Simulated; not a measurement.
# SnPt: relaxation and properties, part 3 of 3

The task, for SnPt: find the equilibrium cell, see whether it has a gap, which orbitals make up the states near it and how charge is shared and compare with the cell as listed.

DFT r2SCAN, scalar-relativistic, plane waves, PAW. The steps go on from the part before.

### 4 Static run: bands, density of states and charges

Contents of input.yaml:

```yaml
crystal:
  lattice:
    - [4.1370931811, 0.0, 0.0]
    - [-2.0685465906, 3.5828277926, 0.0]
    - [0.0, 0.0, 5.4746898347]
  atoms:
    - { symbol: Sn, position: [0.3333333333, 0.6666666667, 0.25] }
    - { symbol: Sn, position: [0.6666666667, 0.3333333333, 0.75] }
    - { symbol: Pt, position: [0.0, 0.0, 0.0] }
    - { symbol: Pt, position: [0.0, 0.0, 0.5] }
basis:
  ecutwfc: 500
kpoints:
  mp_grid: { grid: [12, 12, 8] }
  band_path:
    path:
      - [[0.0, 0.0, 0.0], [0.5, 0.0, 0.0], [0.33333333, 0.33333333, 0.0], [0.0, 0.0, 0.0], [0.0, 0.0, 0.5], [0.5, 0.0, 0.5], [0.33333333, 0.33333333, 0.5], [0.0, 0.0, 0.5]]
      - [[0.5, 0.0, 0.5], [0.5, 0.0, 0.0]]
      - [[0.33333333, 0.33333333, 0.5], [0.33333333, 0.33333333, 0.0]]
    npoints: 14
hamiltonian:
  xc: r2scan
scf:
  occupations: { method: gaussian, width: 0.1 }
  n_extra_bands: 10
output:
  forces: true
  stress: true
  eigenvalues: true
  populations: true
  dos: { projected: true, de: 0.02, nscf_kmesh: { grid: [18, 18, 12] } }
  bader: true
  write_density: true
  write_potential: true
  elf: true
  volumetric_format: npy
```

Started as:

```console
> dft run input.yaml --threads 1 --pin off --max-ram 2560MiB --backend cpu --events-out ev --progress --plain --runs-dir out
```

Output:

```text
Warning: RAYON_NUM_THREADS=1 ignored (pool sized by the plan → 1); use --threads N
scf.n_extra_bands = 10 over 32 filled bands (N_el = 64.0): the run solves 42 bands
Engine: dft, aarch64-unknown-linux-gnu
Pseudopotentials: kind: paw
Pseudopotential: Sn, paw, valence charge 14, recommended cutoff 500 eV (meta_gga), Sn.paw
Pseudopotential: Pt, paw, valence charge 18, recommended cutoff 500 eV (meta_gga), Pt.paw
Functional definition: r2SCAN
  parameter k0 = 0.174
  parameter k1 = 0.065
  parameter a1 = 4.9479
  exchange = r2scan_x(k0 = k0, k1 = k1, a1 = a1)
  correlation = r2scan_c
Crystal: 4 atoms, lattice volume = 81.149 Å³
Basis set: ecut = 500 eV, 2053 PW (Γ), exchange–correlation on 128×128×160 points (64 copies of the dense FFT grid, shifted against one another)
Bands: 42, of which v1, the nominal top of the filled ones, is band 32 counted from 1 (31 counted from 0)
Symmetry: 24 space group operations
Space group: P63/mmc (ITA 194), of the structure as read, at distance tolerance 4.3e-5 Å
k-points: 95 of 1152
Non-local potential: Sn, projectors of the file, l = 0: 2, l = 1: 2, l = 2: 2, l = 3: 2
Non-local potential: Pt, projectors of the file, l = 0: 3, l = 1: 2, l = 2: 2, l = 3: 1
PAW form: soft (Blöchl's): semilocal exchange-correlation on the pseudo side does not see the compensation charge
PAW frozen core: Sn, regenerated for the run's functional (the file was generated under x = pbe(κ = 0.804, μ = 0.2195149727645171), c = pbe(β = 0.06672455060314922))
PAW frozen core: Pt, regenerated for the run's functional (the file was generated under x = pbe(κ = 0.804, μ = 0.2195149727645171), c = pbe(β = 0.06672455060314922))
PAW one-centre angular grid: Sn, 590 points (default); XC on 249 of its mesh's 2787 points in the sphere
PAW one-centre angular grid: Pt, 590 points (default); XC on 160 Gauss nodes
Initial density: superposition of atomic densities (neutral atoms: chi_scale 0, normalization atom), corrected by the library's trained network
Initial wavefunctions: pseudopotential atomic-orbital guess
Functional: x = r2scan, c = r2scan; τ floored in thin density (d = 2e-4 eV/Å³)
SCF iter   1: F=—  HF=-37153.281027 eV  |F-HF|=—  |Δ(HF+E_count)|=         —  Δρ=1.06e-2  dr2=1.13e-1  dr2_τ=4.44e-2  ethr=1.77e-3  ⟨swp⟩=6.3  Hψ=16191  notcnv=0  defer=111
preconditioner: auto → LDOS  [metal: Δε(μ)=0.042 eV  Ē_g=18.056 eV  σ=0.100 eV  W_gap=0.23  n_scr=22 (ndim 8)  ℏωp=28.6 eV  f_vac=0.013  D(μ)=1.36/eV (n_scr^D=2)  β→1.0]
SCF iter   2: F=—  HF=-37153.300810 eV  |F-HF|=—  |Δ(HF+E_count)|=   1.98e-2  Δρ=8.38e-3  dr2=6.35e-2  dr2_τ=1.55e-2  ethr=1.76e-4  ⟨swp⟩=2.2  Hψ=7004  notcnv=0  defer=365
SCF iter   3: F=—  HF=-37153.287049 eV  |F-HF|=—  |Δ(HF+E_count)|=   1.38e-2  Δρ=9.46e-4  dr2=9.66e-4  dr2_τ=1.25e-4  ethr=9.93e-5  ⟨swp⟩=2.1  Hψ=5473  notcnv=0  defer=365
SCF iter   4: F=—  HF=-37153.286968 eV  |F-HF|=—  |Δ(HF+E_count)|=   8.14e-5  Δρ=1.30e-4  dr2=8.17e-6  dr2_τ=8.97e-7  ethr=1.51e-6  ⟨swp⟩=2.0  Hψ=4878  notcnv=0  defer=365
SCF iter   5: F=—  HF=-37153.286971 eV  |F-HF|=—  |Δ(HF+E_count)|=   2.93e-6  Δρ=4.48e-5  dr2=1.55e-6  dr2_τ=1.04e-7  ethr=1.28e-8  ⟨swp⟩=2.0  Hψ=6268  notcnv=0  defer=365
SCF iter   6: F=-37153.286971 eV  HF=-37153.286971 eV  |F-HF|=6.51e-8  |Δ(HF+E_count)|=   4.67e-7  Δρ=8.37e-6  dr2=2.94e-8  dr2_τ=2.45e-9  ethr=1.56e-10  ⟨swp⟩=12.7  Hψ=30916  notcnv=0
SCF 1 converged in 6 iterations: F = -37153.286971 eV  dr2 = 2.94e-8
NSCF: frozen V_eff on 129 k-points
NSCF: frozen V_eff on 259 k-points
SCF converged after 6 iterations
Free energy (F): -37153.286971 eV
Harris-Foulkes:  -37153.286971 eV  (|F-HF|=6.51e-8)
Internal energy: -37153.280002 eV  (E = F + TS)
E sigma→0 (E₀):  -37153.283486 eV
Entropy (-TS):   -0.006969 eV (-1.742 meV/atom)
Fermi energy:    15.875392 eV
--- Per-component energies (eV) ---
  E_band       = -610.047365
  E_kinetic    = 1654.351796
  E_local      = -5542.035537  (includes V_loc(G=0)·N_el)
  E_nonlocal   = 338.670042
  E_hartree    = 2552.041073
  E_xc         = -1250.316011
  E_vxc        = -886.771926  (∫ρ·V_xc dr)
  E_paw        = -27285.941163  (= ΣΔE_a)
  E_vpaw       = -1335.511081  (= ΣTr[D̂ρ^β])
  E_aug_tail   = 0.000305  (compensation charges beyond the density's cutoff)
  E_vtau       = 57.173641  (kinetic-family band-sum trace: ∫τ·v_τ [+ j·A + Jᵃ·Aᵃ] dr)
  E_ewald      = -7621.058157
  E_core_change = 1.007651  (= ΣΔE_core)
  E_smearing   = -0.006969  (= −TS)
  E_closure    = 0.000000  (closes the sum)
  Σ components = -37153.286971   (vs F -37153.286971, Δ=0.00e0)
--- Forces (eV/Å), atoms counted from 1 ---
  atom   1  Sn     0.00000000    -0.00000000     0.00000000
  atom   2  Sn    -0.00000000     0.00000000     0.00000000
  atom   3  Pt    -0.00000000    -0.00000000     0.00000000
  atom   4  Pt     0.00000000    -0.00000000     0.00000000
  max |Σ_I F_I| component: 1.16e-18 eV/Å
--- Stress (GPa, compression-positive) ---
        0.005079      -0.000000       0.000000
        0.000000       0.005079       0.000000
        0.000000       0.000000      -0.006615
  P = ⅓ Tr σ = 0.0012 GPa (0.012 kbar)
--- Band table (eV; the first three rows and the last of 95) ---
  k-point 0: bands = ["-84.8848", "-84.8692", "-38.7604", "-38.4971", "-38.4971", "-38.4660", "-38.4660", "-38.4451", "-6.4769", "-6.4769", "-6.4204", "-6.4204", "-6.4201", "-6.4041", "-6.4029", "-6.4029", "-6.3810", "-6.3810", "4.1692", "9.3432", "9.4935", "10.0661", "10.3215", "10.3215", "11.5173", "11.5173", "12.4733", "12.4733", "13.8108", "13.8108", "17.1431", "17.6762", "17.6762", "20.0286", "20.9310", "21.3572", "21.3572", "21.9657", "22.9075", "22.9075", "25.0441", "25.0441"]
  k-point 1: bands = ["-84.8842", "-84.8698", "-38.7486", "-38.4959", "-38.4959", "-38.4672", "-38.4672", "-38.4574", "-6.4741", "-6.4741", "-6.4213", "-6.4213", "-6.4193", "-6.4045", "-6.4027", "-6.4027", "-6.3832", "-6.3832", "4.2645", "8.3283", "10.1825", "10.3914", "10.3914", "10.5034", "11.5705", "11.5705", "12.3857", "12.3857", "13.6246", "13.6246", "16.8698", "17.9293", "17.9293", "20.2851", "20.3474", "21.2967", "21.2967", "22.2858", "22.9356", "22.9356", "24.8156", "24.8164"]
  k-point 2: bands = ["-84.8826", "-84.8715", "-38.7149", "-38.4925", "-38.4925", "-38.4920", "-38.4706", "-38.4706", "-6.4663", "-6.4663", "-6.4245", "-6.4245", "-6.4173", "-6.4059", "-6.4022", "-6.4022", "-6.3886", "-6.3886", "4.5469", "7.3135", "10.5178", "10.5961", "10.5961", "11.4030", "11.7275", "11.7275", "12.1343", "12.1343", "13.1999", "13.1999", "16.4038", "18.5514", "18.5514", "19.2826", "20.8826", "21.0924", "21.0924", "22.6742", "23.0185", "23.0185", "24.1942", "24.3042"]
  k-point 94: bands = ["-84.8770", "-84.8770", "-38.6039", "-38.6039", "-38.4836", "-38.4836", "-38.4830", "-38.4830", "-6.4485", "-6.4485", "-6.4352", "-6.4352", "-6.3991", "-6.3991", "-6.3977", "-6.3977", "-6.3785", "-6.3785", "7.6066", "7.6066", "10.5186", "10.5186", "10.6792", "10.6792", "11.6700", "11.6700", "12.3640", "12.3640", "12.4552", "12.4552", "14.3699", "14.3699", "14.7302", "14.7302", "22.4787", "22.4787", "23.6528", "23.6528", "24.2857", "24.2857", "26.2982", "26.2982"]
--- Löwdin populations: 4 sites ---
  site symbol       q [e]
     0     Sn     14.0142
     1     Sn     14.0142
     2     Pt     17.8339
     3     Pt     17.8339
  spilling = 0.004746 (of n_electrons = 64.000000)
--- Bader charges: 4 sites ---
  site symbol  charge [e]  shift [e]
     0     Sn      0.9199     0.0015
     1     Sn      0.9199     0.0015
     2     Pt     -0.9199     0.0015
     3     Pt     -0.9199     0.0015
  estimated error of the sums over rays = 3.4e-4 e
```

Run time: 2.5 min. Hardware: 1 thread of Arm Neoverse V2, shared host; peak memory 0.95 GiB.

Site by site:

```tsv
atom	Löwdin electrons	Bader charge (e)	Bader volume (Å³)
Sn1	14.01	+0.92	18.4
Sn2	14.01	+0.92	18.4
Pt3	17.83	-0.92	22.2
Pt4	17.83	-0.92	22.2
```

The Löwdin counts miss 0.30 of the 64 electrons, which the atomic orbitals do not span, so they are no charges.

From bands.tsv, the levels nearest the Fermi level at the path's corners, in eV from the Fermi level:

```
point  band 29  band 30  band 31  band 32  band 33  band 34  band 35  band 36
    Γ    -2.06    -2.06     1.27     1.80     1.80     4.15     5.06     5.48
    M    -2.22    -2.04    -1.98    -1.84    -1.51     1.13     2.76     5.49
    K    -2.52    -2.14    -2.14    -0.97     0.61     0.61     2.61     2.61
    Γ    -2.06    -2.06     1.27     1.80     1.80     4.15     5.06     5.48
    A    -3.56    -3.56     1.16     1.16     4.20     4.20     4.20     4.20
    L    -3.11    -3.11    -2.70    -2.70     1.70     1.70     3.63     3.63
    H    -3.42    -3.42    -1.51    -1.51    -1.15    -1.15     6.60     6.60
    A    -3.56    -3.56     1.16     1.16     4.20     4.20     4.20     4.20
    L    -3.11    -3.11    -2.70    -2.70     1.70     1.70     3.63     3.63
    M    -2.22    -2.04    -1.98    -1.84    -1.51     1.13     2.76     5.49
    H    -3.42    -3.42    -1.51    -1.51    -1.15    -1.15     6.60     6.60
    K    -2.52    -2.14    -2.14    -0.97     0.61     0.61     2.61     2.61
```

Counts of states by energy window (eV from the Fermi level), total and by projection:

```
from  to  total  Sn 5s  Sn 5p  Pt 6s  Pt 5d
  -8  -7   0.35   0.15   0.04   0.03   0.12
  -7  -6   0.93   0.09   0.24   0.14   0.43
  -6  -5   4.42   0.08   1.12   0.21   2.96
  -5  -4   4.51   0.06   0.74   0.14   3.52
  -4  -3   7.02   0.13   0.58   0.21   6.00
  -3  -2   3.99   0.13   0.44   0.10   3.25
  -2  -1   1.59   0.15   0.59   0.06   0.73
  -1   0   1.47   0.13   0.74   0.05   0.49
   0   1   1.48   0.16   0.71   0.05   0.48
   1   2   1.34   0.22   0.67   0.06   0.32
   2   3   1.45   0.21   0.75   0.12   0.27
   3   4   1.61   0.15   0.86   0.20   0.22
   4   5   1.51   0.08   0.82   0.24   0.15
   5   6   2.04   0.04   0.98   0.34   0.13
```

Below -8 eV lie 40 or so more states.

Density in a lattice plane of the grid's cell (edges 4.14 and 5.47 Å, at 0.000 of the third edge), which holds Pt.

Ten even steps from ' ' (0.13 e/Å³) to '@' (11.93 e/Å³):
```
%%##++::                      ::++##
====::..                      ..::==
....                              ..
                                    
                                    
                                    
....                              ..
====::..                      ..::==
%%##++::                      ::++##
@@@@**--..                  ..--**@@
%%##++::                      ::++##
====::..                      ..::==
....                              ..
                                    
                                    
                                    
....                              ..
====::..                      ..::==
%%##++::                      ::++##
@@@@**--..                  ..--**@@
```
Columns run along the first of these edges and rows up along the second, over one cell in 18 and 20 even steps from the bottom left corner. Atoms in the plane (fractional): Pt at (0.00, 0.00), Pt at (0.00, 0.50).

ELF in the same plane.

Ten even steps from ' ' (0.23) to '@' (0.68):
```
@@@@%%**--..::..      ..::..--**%%@@
%%%%**==::::::....  ....::::::==**%%
----::....::::....  ....::::....::--
..    ..::::::..      ..::::::..    
::::::::::::::..      ..::::::::::::
..    ..::::::..      ..::::::..    
----::....::::....  ....::::....::--
%%%%**==::::::....  ....::::::==**%%
@@@@%%**--..::..      ..::..--**%%@@
@@@@@@##--......      ......--##@@@@
@@@@%%**--..::..      ..::..--**%%@@
%%%%**==::::::....  ....::::::==**%%
----::....::::....  ....::::....::--
..    ..::::::..      ..::::::..    
::::::::::::::..      ..::::::::::::
..    ..::::::..      ..::::::..    
----::....::::....  ....::::....::--
%%%%**==::::::....  ....::::::==**%%
@@@@%%**--..::..      ..::..--**%%@@
@@@@@@##--......      ......--##@@@@
```
Columns run along the first of these edges and rows up along the second, over one cell in 18 and 20 even steps from the bottom left corner. Atoms in the plane (fractional): Pt at (0.00, 0.00), Pt at (0.00, 0.50).

Both are smooth fields of the valence electrons: close to the nuclei they are not physical.

### 5 Back to the database's cell

Contents of input.yaml:

```yaml
crystal:
  lattice:
    - [4.1014014761, 0.0, 0.0]
    - [-2.0507007381, 3.5519178694, 0.0]
    - [0.0, 0.0, 5.4405]
  atoms:
    - { symbol: Sn, position: [0.3333333333, 0.6666666667, 0.25] }
    - { symbol: Sn, position: [0.6666666667, 0.3333333333, 0.75] }
    - { symbol: Pt, position: [0.0, 0.0, 0.0] }
    - { symbol: Pt, position: [0.0, 0.0, 0.5] }
basis:
  ecutwfc: 500
kpoints:
  mp_grid: { grid: [12, 12, 8] }
hamiltonian:
  xc: r2scan
scf:
  occupations: { method: gaussian, width: 0.1 }
output:
  forces: true
  stress: true
  eigenvalues: true
  populations: true
```

Started as:

```console
> dft run input.yaml --threads 1 --pin off --max-ram 2560MiB --backend cpu --events-out ev --progress --plain --runs-dir out
```

Output, cut to the lines that bear on the results:

```text
Warning: RAYON_NUM_THREADS=1 ignored (pool sized by the plan → 1); use --threads N
[...]
[... 4 set-up lines as earlier in the session ...]
[...]
Crystal: 4 atoms, lattice volume = 79.256 Å³
[...]
  atom   4  Pt     0.00000000     0.00000000     0.00000000
[...]
--- Stress (GPa, compression-positive) ---
        3.582191       0.000000      -0.000000
        0.000000       3.582191       0.000000
       -0.000000       0.000000       3.740454
  P = ⅓ Tr σ = 3.6349 GPa (36.349 kbar)
--- Band table (eV; the first three rows and the last of 95) ---
[...]
--- Löwdin populations: 4 sites ---
  site symbol       q [e]
     0     Sn     14.0160
     1     Sn     14.0160
     2     Pt     17.8307
     3     Pt     17.8307
  spilling = 0.004791 (of n_electrons = 64.000000)
```

Run time: 41 s. Hardware: 1 thread of Arm Neoverse V2, shared host; peak memory 0.67 GiB.

Site by site:

```tsv
atom	Löwdin electrons
Sn1	14.02
Sn2	14.02
Pt3	17.83
Pt4	17.83
```

The Löwdin counts miss 0.31 of the 64 electrons, which the atomic orbitals do not span, so they are no charges.

### 6 Outcome

This closing draws on all 3 parts. Changes of volume or cell count from the first structure of part 1.

```
                                                               quantity                                                                       value
                                                           relaxed cell  a = 4.137 Å, b = 4.137 Å, c = 5.475 Å, α = 90.00°, β = 90.00°, γ = 120.00°
                                                   space group (0.01 Å)                                                          P6_3/mmc (No. 194)
                                                                 volume                                                               20.29 Å³/atom
formation energy (elements from runs with the same settings, not shown)                                                               -0.61 eV/atom
                                                                    gap                                                                none (metal)
                                              states at the Fermi level                                                        1.36 per eV per cell
                                                          Bader charges                                                        Sn +0.92, Pt -0.92 e
                                                            listed cell              5.2 meV/atom above the relaxed cell, 3.6 GPa, gap none (metal)
```

In words: Relaxation raised the volume by 2.4 %. Measured lattice constant c of SnPt: 5.439 Å (a printed reference work, data compilation). This calculation gives 5.475 Å (+0.7 %). That is the cell relaxed with r2SCAN, without thermal expansion or zero-point motion. There is no gap at this level. Of the projected weight within 0.25 eV of the Fermi level, the largest part is Sn 5p (54 %) and Pt 5d (33 %). Bader charges reach 0.9 e, so charge transfer in this metal is moderate. Held at the listed cell, the crystal is under 3.6 GPa and lies 5.2 meV/atom higher. Spin-orbit coupling is left out, which matters for the bands of Pt.
